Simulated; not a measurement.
**TePb (Fm-3m): projected density of states, by script**

Aim: a projected density of states, for TePb (Fm-3m), run from a script.

Program: the Python package of the program. Level of theory: DFT PBE, plane waves, PAW. These are calculated values, not measurements.

**The experiment to reproduce.**

From a printed reference work, monograph, for a bulk crystal of TePb at 4.2 K: band gap 0.19 eV (direct).

The runs below are set against these values where they give the same quantity.

### Step 1. The structure

It takes space group Fm-3m (No. 225, cubic). Conventional cell: a = 6.462 Å, b = 6.462 Å, c = 6.462 Å, α = 90.00°, β = 90.00°, γ = 90.00°. Te (site symmetry m-3m) is surrounded by 6 Pb at 3.23 Å. Around Pb (site symmetry m-3m) lie 6 Te at 3.23 Å.

The script holds or builds the structure itself.

### Step 2. The script

Contents of pdos_tepb.py:

```python
# -*- coding: utf-8 -*-
"""Which atoms and shells make the states of TePb."""

import dft as az
import numpy as np

OCCUPATIONS = "Fixed"
MESH = (6, 6, 6)
SCF_TOL = 1e-09
N_EMPTY = 10


def main():
    lattice = az.Lattice.of(
        (0.0, 3.231, 3.231),
        (3.231, 0.0, 3.231),
        (3.231, 3.231, 0.0),
    )
    sites = [
        ("Te", (0.5, 0.5, 0.5)),
        ("Pb", (0.0, 0.0, 0.0)),
    ]
    cell = az.Crystal(lattice=lattice)
    for symbol, position in sites:
        cell = cell.atom(symbol, position)

    calculation = (
        cell.calculation()
        .occupations(OCCUPATIONS)
        .kpoints(mesh=MESH)  # sampling of the Brillouin zone
        .scf(tolerance=SCF_TOL)
        .scf(extra_bands=N_EMPTY)
        .density_of_states(projected=True, method="smearing", broadening_width=0.15, energy_step=0.1)  # states per eV and cell
    )
    outcome = calculation.run(threads=1, backend="cpu")
    report = outcome.report

    dos = outcome.density_of_states()
    energy = np.asarray(dos.energies_ev) - dos.fermi_ev
    curves = {}
    for site in outcome.projected_density_of_states().sites:
        for shell in site.shells:
            weight = sum(np.sum(curve.g_bin_mean_per_ev, axis=0) for curve in shell.curves)
            name = f"{site.species} {shell.label}"
            curves[name] = curves.get(name, 0) + weight

    step = energy[1] - energy[0]
    windows = [(-8, -4), (-4, 0), (0, 4)]
    print("states by shell in windows of E - E_F (eV):", windows)
    for name, g in curves.items():
        print(f"{name:8s}", " ".join(f"{step * g[(energy >= a) & (energy < b)].sum():8.3f}" for a, b in windows))
    filled = (energy < 0) & (energy > -8)
    for name, g in curves.items():
        if g[filled].sum() * step > 0.5:
            print(f"centre of {name}: {np.average(energy[filled], weights=g[filled]):.2f} eV")


if __name__ == "__main__":
    main()
```

### Step 3. The calls as engine input

The engine receives this input:

```yaml
crystal:
  lattice:
    - [0.0, 3.231, 3.231]
    - [3.231, 0.0, 3.231]
    - [3.231, 3.231, 0.0]
  atoms:
    - { symbol: Te, position: [0.5, 0.5, 0.5] }
    - { symbol: Pb, position: [0.0, 0.0, 0.0] }
kpoints:
  mp_grid:
    grid: [6, 6, 6]
scf:
  n_extra_bands: 10
  convergence:
    dr2_threshold: 1.0e-09
  occupations:
    method: fixed
output:
  dos:
    de: 0.1
    method:
      smearing:
        sigma: 0.15
    projected: true
```

### Step 4. Running it

Command:

```bash
python pdos_tepb.py
```

Standard output:

```text
DeckWarning: basis.ecutwfc = 420 eV, auto-derived from the records' recommended cutoffs: set by Te (normal level)
states by shell in windows of E - E_F (eV): [(-8, -4), (-4, 0), (0, 4)]
Te 5S       0.201    0.069    0.179
Te 5P       0.250    3.928    0.789
Te 4D       0.000    0.001    0.001
Pb 6S       0.843    0.276    0.049
Pb 6P       0.102    1.450    2.728
Pb 5D       0.001    0.014    0.002
centre of Te 5P: -2.05 eV
centre of Pb 6S: -5.90 eV
centre of Pb 6P: -2.47 eV
```

(Warnings from the package without file and line.)

It took 2.5 s on 1 thread of Arm Neoverse V1, shared host; peak memory 0.38 GiB.

### Step 5. The run's own record

The report of the run holds:

| item | value |
| --- | --- |
| SCF cycles in all | 8 |
| k-points solved | 16 |
| plane waves | 1363 |
| bands | 25 |
| valence electrons | 30 |
| free energy (eV) | -18887.16517 |
| Fermi level (eV) | 8.706 |
| lowest empty less highest filled level on the mesh, by band count (eV) | 0.730 |

### Step 6. The density of states that the run wrote

From dos.tsv among the run's results, states per cell in windows of 2 eV from the Fermi level (on a coarse mesh the curve is spiky, and it ends where the bands solved end):

| from | to | states |
| --- | --- | --- |
| -10 | -8 | 0.80 |
| -8 | -6 | 1.19 |
| -6 | -4 | 0.21 |
| -4 | -2 | 2.68 |
| -2 | 0 | 3.10 |
| 0 | 2 | 1.33 |
| 2 | 4 | 2.81 |
| 4 | 6 | 2.90 |
| 6 | 8 | 2.03 |

### Step 7. Results

| quantity | value |
| --- | --- |
| free energy | -18887.1652 eV (-9443.5826 eV/atom) |
| gap on the mesh | 0.73 eV |

**Reading.** On the mesh the gap is 0.73 eV; the true edges may lie between its points. Against the measured gap of TePb, 0.19 eV (direct; 4.2 K; a printed reference work, monograph), the calculated 0.73 eV is off by +284.3 %. No excitons or temperature enter the calculation. Caveats:
- Spin-orbit coupling, left out here, can change this gap by several tenths of an eV, and inverted bands can meet off the mesh.
- The crystal has a gap of about 0.73 eV on the mesh; density of states inside it is the tail of the broadening.
- Spin-orbit coupling, which matters for elements this heavy, is left out.
- No functional is typed, so the default, PBE, holds.
- Curves are summed over the cell's atoms. Only shells that the potentials hold have channels, so projections don't add up to the total, least of all where a shell is missing (p of most metals); heights and places of peaks move with the mesh.
- The computed bands are complete only to about 8.0 eV above the Fermi level; beyond that the density of states is undercounted.
- A band centre counts only the states inside the window taken.
